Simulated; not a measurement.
# Fe2B: from a guess to a relaxed structure, part 3 of 4

Aim: relax a trial structure of Fe2B and see where it ends.

DFT PBE, scalar-relativistic, plane waves, PAW. Earlier steps stand in the parts before.

## Step 4: Final relaxation

The end of the coarse run is made exact in the group found at a tolerance of 0.06 Å and reduced to its primitive cell.

The input, input.yaml:

```yaml
crystal:
  lattice:
    - [-2.5249254244, 2.5249254244, 2.1189977803]
    - [2.5249254244, -2.5249254244, 2.1189977803]
    - [2.5249254244, 2.5249254244, -2.1189977803]
  atoms:
    - { symbol: Fe, position: [0.6667984251, 0.1667984251, 0.8335968502], spin: 2.1 }
    - { symbol: Fe, position: [0.1667984251, 0.3332015749, 0.5], spin: 2.1 }
    - { symbol: Fe, position: [0.3332015749, 0.8332015749, 0.1664031498], spin: 2.1 }
    - { symbol: Fe, position: [0.8332015749, 0.6667984251, 0.5], spin: 2.1 }
    - { symbol: B, position: [0.25, 0.25, 0.0] }
    - { symbol: B, position: [0.75, 0.75, 0.0] }
basis:
  ecutwfc: 420
kpoints:
  mp_grid: { grid: [12, 12, 12] }
hamiltonian:
  xc: pbe
scf:
  occupations: { method: gaussian, width: 0.1 }
output:
  forces: true
  stress: true
  eigenvalues: true
  populations: true
  write_density: true
  write_potential: true
  elf: true
  volumetric_format: npy
magnetization:
  spin_polarized: true
relax:
  adjacent_minimum: "off"
  f_tol: 0.01
  max_steps: 80
  cell: { stress_tol: 0.05 }
```

Run with:

```bash
> dft run input.yaml --threads 1 --pin off --max-ram 2560MiB --backend cpu --events-out ev --progress --plain --runs-dir out
```

Standard output:

```text
Warning: RAYON_NUM_THREADS=1 ignored (pool sized by the plan → 1); use --threads N
Engine: dft, x86_64-unknown-linux-gnu
Pseudopotentials: kind: paw
Pseudopotential: Fe, paw, valence charge 16, recommended cutoff 420 eV (normal), Fe.paw
Pseudopotential: B, paw, valence charge 3, recommended cutoff 420 eV (normal), B.paw
Functional definition: PBE
  parameter kappa = 0.804
  parameter beta = 0.06672455060314922
  exchange = pbe_x(kappa = kappa, mu = beta*pi^2/3)
  correlation = pbe_c(beta = beta)
Crystal: 6 atoms, lattice volume = 54.037 Å³
Basis set: ecut = 420 eV, 1035 PW (Γ), exchange–correlation on 60×60×60 points (8 copies of the dense FFT grid, shifted against one another)
Bands: 48, of which v1, the nominal top of the filled ones, is band 35 counted from 1 (34 counted from 0)
Symmetry: 16 space group operations
Space group: I4/mcm (ITA 140), of the structure as read, at distance tolerance 3.8e-5 Å
Magnetic group: BNS 140.541 (UNI 1201), of the structure as read, at distance tolerance 3.8e-5 Å
k-points: 163 of 1728
Non-local potential: Fe, projectors of the file, l = 0: 3, l = 1: 2, l = 2: 3, l = 3: 1
Non-local potential: B, projectors of the file, l = 0: 2, l = 1: 2, l = 2: 1
PAW form: soft (Blöchl's): semilocal exchange-correlation on the pseudo side does not see the compensation charge
PAW one-centre angular grid: Fe, 590 points (default); XC on 64 Gauss nodes
PAW one-centre angular grid: B, 110 points (default); XC on 64 Gauss nodes
Initial density: superposition of atomic densities (chi_scale 0.1, normalization cell)
Starting moments: Σ|m| = 8.4 μB on 4 of 6 sites
Initial wavefunctions: pseudopotential atomic-orbital guess
Functional: x = pbe(κ = 0.804, μ = 0.2195149727645171), c = pbe(β = 0.06672455060314922)
SCF iter   1: F=—  HF=-18237.497032 eV  |F-HF|=—  |Δ(HF+E_count)|=         —  Δρ=9.58e-2 (↑7.86e-2 ↓9.58e-2)  dr2=1.40e1  dr2_m=1.01e-1  M=7.387 μB ∫|m|=7.877 μB  β_m=0.30  ethr=3.10e-3  ⟨swp⟩=5.6  Hψ=49450  notcnv=0  defer=95
Mixer restart at iter 1: flushing history
preconditioner: auto → Kerker (q_TF=auto, 2.849 Å⁻¹)  [metal: Δε(μ)=0.002 eV  Ē_g=8.049 eV  σ=0.100 eV  W_gap=0.01  n_scr=16 (ndim 8)  ℏωp=31.1 eV  f_vac=0.000  D(μ)=5.79/eV (n_scr^D=70)]
spin=Collinear: Kerker preconditioning applied to the charge; magnetization (m = ρ↑ − ρ↓) channel mixes plain (no charge-response kernel on spin).
SCF iter   2: F=—  HF=-18233.066625 eV  |F-HF|=—  |Δ(HF+E_count)|=    4.43e0  Δρ=4.45e-2 (↑1.60e-2 ↓4.45e-2)  dr2=1.76e0  dr2_m=1.86e-1  M=7.620 μB ∫|m|=8.187 μB  β_m=0.37  ethr=3.10e-3  ⟨swp⟩=3.6  Hψ=32112  notcnv=0  defer=1346
SCF iter   3: F=—  HF=-18233.852193 eV  |F-HF|=—  |Δ(HF+E_count)|=   7.86e-1  Δρ=1.92e-2 (↑1.92e-2 ↓1.39e-2)  dr2=7.87e-2  dr2_m=1.02e-1  M=7.638 μB ∫|m|=8.311 μB  β_m=0.60  ethr=2.52e-3  ⟨swp⟩=2.0  Hψ=20089  notcnv=0  defer=1370
SCF iter   4: F=—  HF=-18235.409291 eV  |F-HF|=—  |Δ(HF+E_count)|=         —  Δρ=1.41e-2 (↑1.41e-2 ↓6.21e-3)  dr2=1.76e-1  dr2_m=1.06e-2  M=7.536 μB ∫|m|=8.346 μB  β_m=0.60  ethr=1.12e-4  ⟨swp⟩=2.8  Hψ=30893  notcnv=0  defer=1365
Mixer restart at iter 4: flushing history
SCF iter   5: F=—  HF=-18235.625340 eV  |F-HF|=—  |Δ(HF+E_count)|=   2.16e-1  Δρ=4.39e-3 (↑3.49e-3 ↓4.39e-3)  dr2=2.37e-2  dr2_m=3.36e-3  M=7.402 μB ∫|m|=8.234 μB  β_m=0.64  ethr=1.12e-4  ⟨swp⟩=2.2  Hψ=28895  notcnv=0  defer=1361
SCF iter   6: F=—  HF=-18235.656648 eV  |F-HF|=—  |Δ(HF+E_count)|=   3.13e-2  Δρ=3.87e-3 (↑3.30e-3 ↓3.87e-3)  dr2=2.94e-2  dr2_m=2.99e-4  M=7.389 μB ∫|m|=8.241 μB  β_m=0.79  ethr=3.38e-5  ⟨swp⟩=2.9  Hψ=26389  notcnv=0  defer=1346
SCF iter   7: F=—  HF=-18235.655261 eV  |F-HF|=—  |Δ(HF+E_count)|=   1.39e-3  Δρ=5.39e-3 (↑5.39e-3 ↓2.28e-3)  dr2=2.01e-2  dr2_m=1.27e-3  M=7.292 μB ∫|m|=8.154 μB  β_m=0.83  ethr=3.38e-5  ⟨swp⟩=2.0  Hψ=27658  notcnv=0  defer=1373
SCF iter   8: F=—  HF=-18235.658562 eV  |F-HF|=—  |Δ(HF+E_count)|=   3.30e-3  Δρ=2.22e-3 (↑2.22e-3 ↓8.08e-4)  dr2=3.08e-3  dr2_m=2.69e-4  M=7.320 μB ∫|m|=8.181 μB  β_m=0.92  ethr=2.86e-5  ⟨swp⟩=2.1  Hψ=22435  notcnv=0  defer=1360
SCF iter   9: F=—  HF=-18235.659988 eV  |F-HF|=—  |Δ(HF+E_count)|=   1.43e-3  Δρ=5.60e-4 (↑5.60e-4 ↓1.98e-4)  dr2=2.08e-4  dr2_m=1.77e-5  M=7.335 μB ∫|m|=8.195 μB  β_m=0.96  ethr=4.40e-6  ⟨swp⟩=2.2  Hψ=21540  notcnv=0  defer=1363
SCF iter  10: F=—  HF=-18235.660071 eV  |F-HF|=—  |Δ(HF+E_count)|=   8.29e-5  Δρ=7.62e-5 (↑7.62e-5 ↓2.14e-5)  dr2=3.29e-6  dr2_m=4.29e-7  M=7.340 μB ∫|m|=8.199 μB  β_m=0.98  ethr=2.97e-7  ⟨swp⟩=2.2  Hψ=22730  notcnv=0  defer=1364
SCF iter  11: F=—  HF=-18235.660070 eV  |F-HF|=—  |Δ(HF+E_count)|=   1.89e-7  Δρ=6.45e-6 (↑2.96e-6 ↓6.45e-6)  dr2=3.09e-8  dr2_m=6.36e-9  M=7.340 μB ∫|m|=8.199 μB  β_m=0.99  ethr=4.70e-9  ⟨swp⟩=2.0  Hψ=26448  notcnv=0  defer=1364
SCF iter  12: F=-18235.660070 eV  HF=-18235.660070 eV  |F-HF|=4.37e-10  |Δ(HF+E_count)|=   7.37e-9  Δρ=1.16e-6 (↑6.81e-7 ↓1.16e-6)  dr2=6.91e-10  dr2_m=3.05e-10  M=7.340 μB ∫|m|=8.199 μB  ethr=4.41e-11  ⟨swp⟩=10.9  Hψ=98356  notcnv=0
SCF 1 converged in 12 iterations: F = -18235.660070 eV  dr2 = 6.91e-10
relax step   1: F+E_penalty+E_count = -18235.66007042 eV  Δ(F+E_penalty+E_count) = +0.000e0 eV  max|allowed force component| = 3.607e-3 eV/Å  Δτ_max = 0.0000 Å  P = -0.425 GPa  Ω = 54.037 Å³  (12 SCF iters, dr2 threshold 1.00e-7 eV, accepted)
[... 14 lines left out ...]
relax step   2: F+E_penalty+E_count = -18235.66027350 eV  Δ(F+E_penalty+E_count) = -2.031e-4 eV  max|allowed force component| = 2.652e-3 eV/Å  Δτ_max = 0.0004 Å  P = -0.223 GPa  Ω = 53.984 Å³  energy of the carried Pulay correction = +4.925e-5 eV  (6 SCF iters, dr2 threshold 6.00e-7 eV, accepted)
[... 12 lines left out ...]
relax step   3: F+E_penalty+E_count = -18235.66038789 eV  Δ(F+E_penalty+E_count) = -1.144e-4 eV  max|allowed force component| = 1.591e-4 eV/Å  Δτ_max = 0.0005 Å  P = +0.006 GPa  Ω = 53.925 Å³  energy of the carried Pulay correction = +1.049e-4 eV  (6 SCF iters, dr2 threshold 2.92e-7 eV, accepted)
[... 12 lines left out ...]
relax step   4: F+E_penalty+E_count = -18235.66028666 eV  Δ(F+E_penalty+E_count) = +1.012e-4 eV  max|allowed force component| = 1.308e-4 eV/Å  Δτ_max = 0.0000 Å  P = +0.006 GPa  Ω = 53.925 Å³  stress off target by 9.70e-3 GPa  SCF on the basis re-selected at this cell (its energy is not comparable with the rows above)  (7 SCF iters)
basis re-selected at this cell: Δ(F+E_penalty+E_count) = +1.012e-4 eV, ΔP = -0.000 GPa vs the last step (what re-selecting the basis moved, of the pressure what is left beyond the Pulay correction that the steps carried, after the strain that the cell walked since its last selection, with what the two solves' SCF thresholds leave and, on support functions, any second-order correction that the steps lacked; it is no measure of the basis error at this ecutwfc). This SCF's stress stands 9.70e-3 GPa from its target on what of the cell is left free (relax.cell.stress_tol is 5.00e-2 GPa) and its largest allowed force component is 1.31e-4 eV/Å (relax.f_tol is 1.00e-2 eV/Å): within both
SCF converged after 7 iterations
Magnetization: 7.3134 μB (38.6567 up, 31.3433 down)
Absolute magnetization: 8.1688 μB (∫|ρ↑−ρ↓|, with the PAW one-centre terms)
Spin contamination: 0.1382 ħ² per cell (⟨S²⟩ above its minimum at these occupations)
Per-site moments (μB) at R_I (Å): [(1.8727604063114123, 0.8903837238792456), (1.8727604063114112, 0.8903837238792455), (1.8727604063114114, 0.8903837238792452), (1.8727604063114116, 0.8903837238792455), (-0.11843161348761233, 0.8726477376803209), (-0.11843161348761268, 0.8726477376803209)]
Free energy (F): -18235.660287 eV
Harris-Foulkes:  -18235.660287 eV  (|F-HF|=0.00e0)
Internal energy: -18235.638039 eV  (E = F + TS)
E sigma→0 (E₀):  -18235.649163 eV
Entropy (-TS):   -0.022248 eV (-3.708 meV/atom)
Fermi energy:    18.827759 eV
--- Per-component energies (eV) ---
  E_band       = -783.817675
  E_kinetic    = 1507.448583
  E_local      = -8682.567758  (includes V_loc(G=0)·N_el)
  E_nonlocal   = 885.890351
  E_hartree    = 3692.289902
  E_xc         = -540.720823
  E_vxc        = -690.285421  (∫ρ·V_xc dr)
  E_paw        = -5615.473435  (= ΣΔE_a)
  E_vpaw       = -1188.887087  (= ΣTr[D̂ρ^β])
  E_aug_tail   = 0.003820  (compensation charges beyond the density's cutoff)
  E_ewald      = -9482.508678
  E_smearing   = -0.022248  (= −TS)
  E_closure    = -0.000000  (closes the sum)
  Σ components = -18235.660287   (vs F -18235.660287, Δ=0.00e0)
--- Forces (eV/Å), atoms counted from 1 ---
  atom   1  Fe     0.00013078     0.00013078     0.00000000
  atom   2  Fe    -0.00013078     0.00013078    -0.00000000
  atom   3  Fe    -0.00013078    -0.00013078     0.00000000
  atom   4  Fe     0.00013078    -0.00013078    -0.00000000
  atom   5  B     -0.00000000     0.00000000     0.00000000
  atom   6  B      0.00000000    -0.00000000     0.00000000
  max |Σ_I F_I| component: 1.39e-17 eV/Å
--- Stress (GPa, compression-positive) ---
        0.009696       0.000000      -0.000000
        0.000000       0.009696       0.000000
        0.000000      -0.000000      -0.001518
  P = ⅓ Tr σ = 0.0060 GPa (0.060 kbar)
--- Band table (eV; the first three rows and the last of 326) ---
  k-point 0 ↑: bands = ["-69.4141", "-69.3685", "-69.3267", "-69.3267", "-35.5490", "-35.5490", "-35.5255", "-35.5255", "-35.5154", "-35.4768", "-35.4437", "-35.4125", "-35.3579", "-35.2596", "-35.1896", "-35.1896", "6.5338", "12.0609", "13.7596", "13.7876", "14.1677", "14.1677", "14.7141", "14.9504", "14.9504", "15.0849", "15.0849", "15.4779", "16.3100", "16.4826", "16.8154", "17.0009", "17.0009", "17.2512", "17.8392", "17.8392", "18.2301", "19.3069", "20.4043", "20.4043", "21.8328", "21.8328", "23.1745", "23.1998", "24.1338", "27.3295", "27.6507", "27.6507"]
[... 3 lines left out ...]
--- Relaxed structure (3 steps of the walk, 3 accepted, 1 SCFs on fresh bases) ---
  F+E_penalty+E_count = -18235.66028666 eV   max|allowed force component| = 1.308e-4 eV/Å   (the final SCF, on the basis selected at the relaxed cell)
  cell:  # Å, volume = 53.9255 Å³
    - [-2.524407491134861, 2.524407491134861, 2.115509667103808]
    - [2.524407491134861, -2.524407491134861, 2.115509667103808]
    - [2.524407491134861, 2.524407491134861, -2.115509667103808]
  atoms:
    - { symbol: Fe, position: [0.6666724237067655, 0.16667242370676547, 0.833344847413531] }
    - { symbol: Fe, position: [0.16667242370676555, 0.3333275762932344, 0.49999999999999994] }
    - { symbol: Fe, position: [0.3333275762932345, 0.8333275762932344, 0.16665515258646882] }
    - { symbol: Fe, position: [0.8333275762932344, 0.6666724237067656, 0.49999999999999994] }
    - { symbol: B, position: [0.25, 0.25, -1.789165338654023e-21] }
    - { symbol: B, position: [0.75, 0.75, -1.789165338654027e-21] }
--- Löwdin populations: 6 sites ---
  site symbol       q [e]    m [muB]
     0     Fe     15.4869     1.9513
     1     Fe     15.4869     1.9513
     2     Fe     15.4869     1.9513
     3     Fe     15.4869     1.9513
     4      B      3.7395    -0.1981
     5      B      3.7395    -0.1981
  spilling = 0.008191 (of n_electrons = 70.000000)
```

It took 10 min on 1 thread of Intel Xeon at 2.50GHz (Skylake/Cascade Lake), shared host; peak memory 0.88 GiB.

Relaxation path:

| step | E - E(step 1) (eV/cell) | largest force component (eV/Å) | pressure (GPa) | volume (Å³) |
| --- | --- | --- | --- | --- |
| 1 | 0.0000 | 0.0036 | -0.43 | 54.04 |
| 2 | -0.0002 | 0.0027 | -0.22 | 53.98 |
| 3 | -0.0003 | 0.0002 | 0.01 | 53.93 |
| 4 | -0.0002 | 0.0001 | 0.01 | 53.93 |

Step 1 is the start. Step 4 repeats the geometry before it on a plane-wave basis chosen anew for that cell, so its energy need not be comparable with the rows above.

Lengths and angles in the start's conventional setting:

|  | before | after | change |
| --- | --- | --- | --- |
| a (Å) | 5.050 | 5.049 | 0.0 % |
| b (Å) | 5.050 | 5.049 | 0.0 % |
| c (Å) | 4.238 | 4.231 | -0.2 % |
| volume (Å³/atom) | 9.01 | 8.99 | -0.2 % |
| shortest distance (Å) | 2.119 | 2.116 | -0.2 % |
| space group (0.01 Å) | I4/mcm | I4/mcm | same |

Forces and stress were held to the start's 16 operations: a distortion of lower symmetry was not tested.

Per atom:

```
atom  moment in the atom's sphere (μB)  Löwdin electrons
 Fe1                              1.87             15.49
 Fe2                              1.87             15.49
 Fe3                              1.87             15.49
 Fe4                              1.87             15.49
  B5                             -0.12              3.74
  B6                             -0.12              3.74
```

The Löwdin counts miss 0.57 of the 70 electrons, which the atomic orbitals do not span, so they are no charges.

Axes a, b and c in the maps are those of this run's conventional cell (a, b, c = 5.049, 5.049, 4.231 Å).

Density in a lattice plane of the grid's cell (edges 5.05 and 5.05 Å, at 0.000 of the third edge), which holds Fe.

Ten even steps from ' ' (0.26 e/Å³) to '@' (30.67 e/Å³):
```
                              ......            
                            ::==++==::          
                          ..--##@@##--..        
                            --**%%**--..        
    ..::--::..              ..::----..          
    --**%%**--..                                
  ..--##@@##--..                                
    ::==++==::                                  
      ......                                    
                                                
                                      ......    
                                    ::==++==::  
                                  ..--##@@##--..
                                  ..--**%%**--  
            ..----::..              ..::--::..  
          ..--**%%**--                          
          ..--##@@##--..                        
            ::==++==::                          
              ......                            
                                                
```
Columns run along the first of these edges and rows up along the second, over one cell in 24 and 20 even steps from the bottom left corner. Atoms in the plane (fractional): Fe at (0.17, 0.67), Fe at (0.33, 0.17), Fe at (0.83, 0.33), Fe at (0.67, 0.83).

ELF in the same plane.

Ten even steps from '0' (0.16) to '9' (0.86):
```
554321000011112333200245
432111111221024677420134
210000001210036999630023
001222100110026898620011
014565410010014565410010
026898620011001222100110
036999630023210000001210
024677420134432111111221
112333200245554321000011
210000001345554310000001
111000012345554200233321
012211111123443102477642
001210000001232003699963
001100122210011002689862
001001456541001001456541
011002689862001100122210
232003699963001210000001
443102477642012211111123
554200233321111000012345
554310000001210000001345
```
Columns run along the first of these edges and rows up along the second, over one cell in 24 and 20 even steps from the bottom left corner. Atoms in the plane (fractional): Fe at (0.17, 0.67), Fe at (0.33, 0.17), Fe at (0.83, 0.33), Fe at (0.67, 0.83).

Both are smooth fields of the valence electrons: close to the nuclei they are not physical.

Spin density (up less down) in a lattice plane of the grid's cell (edges 5.05 and 5.05 Å, at 0.000 of the third edge), which holds Fe.

Ten even steps from ' ' (-0.02 e/Å³) to '@' (4.39 e/Å³):
```
                              ......            
                            ..==++--..          
                          ..--##@@##--..        
                            ::**%%**--..        
    ..::--::..              ..::--::..          
    ::**%%**--..                                
  ..--##@@##--..                                
    ..==++--..                                  
      ......                                    
                                                
                                      ......    
                                    ..--++==..  
                                  ..--##@@##--..
                                  ..--**%%**::  
            ..::--::..              ..::--::..  
          ..--**%%**::                          
          ..--##@@##--..                        
            ..--++==..                          
              ......                            
                                                
```
Columns run along the first of these edges and rows up along the second, over one cell in 24 and 20 even steps from the bottom left corner. Atoms in the plane (fractional): Fe at (0.17, 0.67), Fe at (0.33, 0.17), Fe at (0.83, 0.33), Fe at (0.67, 0.83).

Maxima of ELF outside the ion cores: 0.69 beside B, off the lines to its neighbours, 0.8 Å from B; 0.59 in the shell around B, 0.9 Å from B.

[end of part 3 of 4]
